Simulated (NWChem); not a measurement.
**BHLYP/def2-TZVPPD run of BH (SMILES [BH])**

Aim: the vertical singlet–triplet gap of BH at BHLYP/def2-TZVPPD, from 2 runs. 

Program for the calculation: NWChem 7.3.0.

2 further runs of the same task are left out: 2 set aside as unsound or not needed.

**Experimental background.**

The sharpest test is rotational. For ¹¹BH in its ground state, X¹Σ⁺ (v=0), the J=1–0 transition lies at 708309.211 MHz with hyperfine structure removed, uncertain by 9 kHz [5]. It was measured by millimetre-wave spectroscopy with fluorescence detection, in a supersonic beam made by photodissociating diborane in argon [5]. The frequency is close to 2B₀, not B₀ itself.

The same work gives ground-state ¹¹B constants: a quadrupole coupling eq₀Q of −6.43 ± 0.05 MHz and a nuclear spin-rotation constant of 0.410 ± 0.005 MHz [5]. Both test a calculation to about 1%.

Constants for the excited A¹Π (v=0) state come from fitting six components to the optical R(0) line [5] and are much coarser. The ¹¹B quadrupole couplings are eq₀Q = 30 ± 6 MHz and eq₂Q = −27 ± 6 MHz [5], good only for a rough comparison, and the sign and size of eq₂Q depend on the convention used to define it. The nuclear spin–electron orbital constants are 108 ± 11 MHz for ¹¹B and 36 ± 5 MHz for ¹H [5].

Reference works give a bond length of 1.232 Å [4] or 1.233 Å [6], and a harmonic frequency ωₑ of 2366.9 cm⁻¹ [4]. The latter compares directly with a computed harmonic frequency, not with an observed fundamental.

The compiled thermochemistry is looser. The standard enthalpy of formation of the gas is given as 443 ± 8 kJ/mol [1]; an older figure is 449.61 kJ/mol at 298 K [2, 3], with 446.4 kJ/mol at 0 K [3]. The older 298 K figure falls within the uncertainty of the first, so these values cannot separate methods that differ by a few kJ/mol.

The compiled bond enthalpy at 298 K is 79 ± 1 kcal/mol [7], and the atomization energy is 79.1 kcal/mol [8]. Both are old and appear low, since later work gives about 82 kcal/mol.

Zero-point motion, absent from a static calculation, lowers the dissociation energy by roughly 3 kcal/mol and the rotational frequency by roughly 2%.

Sources

[1] a printed reference work, on thermochemical and electrochemical data tables
[2] a printed reference work, on thermochemical data of aluminium and boron compounds
[3] a printed reference work, on gas-phase heats of formation of small molecules
[4] a printed reference work, on ab initio calculations of small molecule properties
[5] "Vibrational branching ratios and hyperfine structure of $^{11}$BH and its suitability for laser cooling" (2014, arXiv:1404.6174)
[6] a printed reference work, on bond force constants and lengths of diatomic molecules
[7] a printed reference work, on ionic radii and diatomic bond strengths tables
[8] a printed reference work, on bond energies and atomization of binary compounds

The runs below aren't set against these values.

## (1) The system as given

BH: 2 atoms, total charge 0, spin state singlet. SMILES: `[BH]`. The bond length is the measured one.

Bond lengths: B1–H2 1.232 Å.

## (2) Energy and gradient at BHLYP/def2-TZVPPD

work.nw reads:

```
echo
start work
title "BH"
memory 2200 mb

geometry noautosym nocenter noautoz
  B     0.000000    0.000000    0.000000
  H     0.000000    0.000000    1.232400
end

basis spherical bse
  * library def2-TZVPPD
end

dft
  xc bhlyp
  grid xfine
  convergence energy 1e-08
  iterations 100
  mulliken
end

task dft gradient
```

On the command line:

```sh
$ nwchem work.nw > work.out
```

What it wrote:

```text
[...]
          Wavefunction type:  closed shell.
          No. of atoms     :     2
          No. of electrons :     6
[...]
          Charge           :     0
          Spin multiplicity:     1
[...]
          AO basis - number of functions:    54
[...]
              XC Information
              --------------
                        BHLYP Method XC Functional
                     Hartree-Fock (Exact) Exchange  0.500
                        Slater Exchange Functional  0.500 local
                    Becke 1988 Exchange Functional  0.500 non-local
              Lee-Yang-Parr Correlation Functional  1.000
[...]
 d= 0,ls=0.0,diis     1    -25.2679570225 -2.74D+01  4.66D-03  7.05D-02     1.0
[...]
 d= 0,ls=0.0,diis     7    -25.2836004485 -5.78D-10  1.67D-07  9.36D-12     5.7
         Total DFT energy =      -25.283600448509
      One electron energy =      -37.238617094976
           Coulomb energy =       14.094180427289
    Exchange-Corr. energy =       -4.286101662191
 Nuclear repulsion energy =        2.146937881368
[...]
      Total Density - Mulliken Population Analysis
     ---------------------------------------------
    Atom       Charge   Shell Charges
 -----------   ------   -------------------------------------------------------
    1 B    5     5.01   0.92  1.05  0.71  0.86  0.26  0.00  0.51  0.51  0.15  0.01  0.03  0.00  0.00
    2 H    1     0.99   0.27  0.50  0.20  0.00  0.01  0.01  0.00
[...]
  wavefunction    = closed shell
                         DFT ENERGY GRADIENTS
    atom               coordinates                        gradient
                 x          y          z           x          y          z
   1 B       0.000000   0.000000   0.000000    0.000000  -0.000000  -0.004480
   2 H       0.000000   0.000000   2.328898   -0.000000   0.000000   0.004480
[...]
```

Run time: 9 s. Hardware: 1 thread of Intel Xeon Platinum 8259CL at 2.50GHz (Skylake/Cascade Lake), shared host; peak memory 0.12 GiB.

## (3) The triplet: the energy at UBHLYP/def2-TZVPPD

m1.nw reads:

```
start m1
memory stack 880 mb heap 220 mb global 1100 mb
charge 0

geometry units angstroms noautosym nocenter noautoz
 B     0.000000    0.000000    0.000000
 H     0.000000    0.000000    1.232400
end

basis spherical bse
 * library def2-TZVPPD
end

dft
 xc bhlyp
 mult 3
 grid xfine
 convergence energy 1e-08
 maxiter 100
 mulliken
end

task dft energy
```

On the command line:

```sh
$ nwchem m1.nw > m1.out
```

What it wrote:

```text
[...]
          Wavefunction type:  spin polarized.
          No. of atoms     :     2
          No. of electrons :     6
[...]
          Charge           :     0
          Spin multiplicity:     3
[...]
          AO basis - number of functions:    54
[...]
              XC Information
              --------------
                        BHLYP Method XC Functional
                     Hartree-Fock (Exact) Exchange  0.500
                        Slater Exchange Functional  0.500 local
                    Becke 1988 Exchange Functional  0.500 non-local
              Lee-Yang-Parr Correlation Functional  1.000
[...]
 d= 0,ls=0.0,diis     1    -25.1944203095 -2.73D+01  6.16D-03  4.38D-02     1.5
[...]
 d= 0,ls=0.0,diis     9    -25.2422457557 -4.18D-09  1.62D-07  6.87D-11    11.4
[...]
         Total DFT energy =      -25.242245755704
      One electron energy =      -37.224519197649
           Coulomb energy =       14.144146706564
    Exchange-Corr. energy =       -4.308811145987
 Nuclear repulsion energy =        2.146937881368
[...]
      Total Density - Mulliken Population Analysis
     ---------------------------------------------
    Atom       Charge   Shell Charges
 -----------   ------   -------------------------------------------------------
    1 B    5     5.04   0.92  1.06  0.57  0.66  0.12  0.00  0.71  0.75  0.24  0.01  0.01 -0.00  0.00
    2 H    1     0.96   0.24  0.47  0.21  0.00  0.02  0.01  0.00
[...]
      <S2> =      2.0021 (Exact =     2.0000)
[...]
```

Wall time 12 s (1 thread of Intel Xeon Platinum 8259CL at 2.50GHz (Skylake/Cascade Lake), shared host); peak memory 0.11 GiB.

## (4) Results

Level: BHLYP/def2-TZVPPD.

| quantity | value |
| --- | --- |
| singlet: total energy | -25.28360 Eh |
| singlet: dipole moment | 1.63 D |
| singlet: HOMO energy | -7.78 eV |
| singlet: LUMO energy | -1.23 eV |
| singlet: HOMO–LUMO gap | 6.55 eV |
| singlet: largest force on an atom | 0.230 eV/Å |
| triplet: total energy | -25.24225 Eh |
| triplet: dipole moment | 0.18 D |
| triplet: HOMO energy (highest over α and β) | -6.52 eV |
| triplet: LUMO energy (lowest over α and β) | -2.27 eV |
| triplet: ⟨S²⟩ | 2.002 |
| vertical energy of the triplet above the singlet | 1.125 eV |

**Reading.** At this shape the triplet lies 1.13 eV (109 kJ/mol) above the singlet.
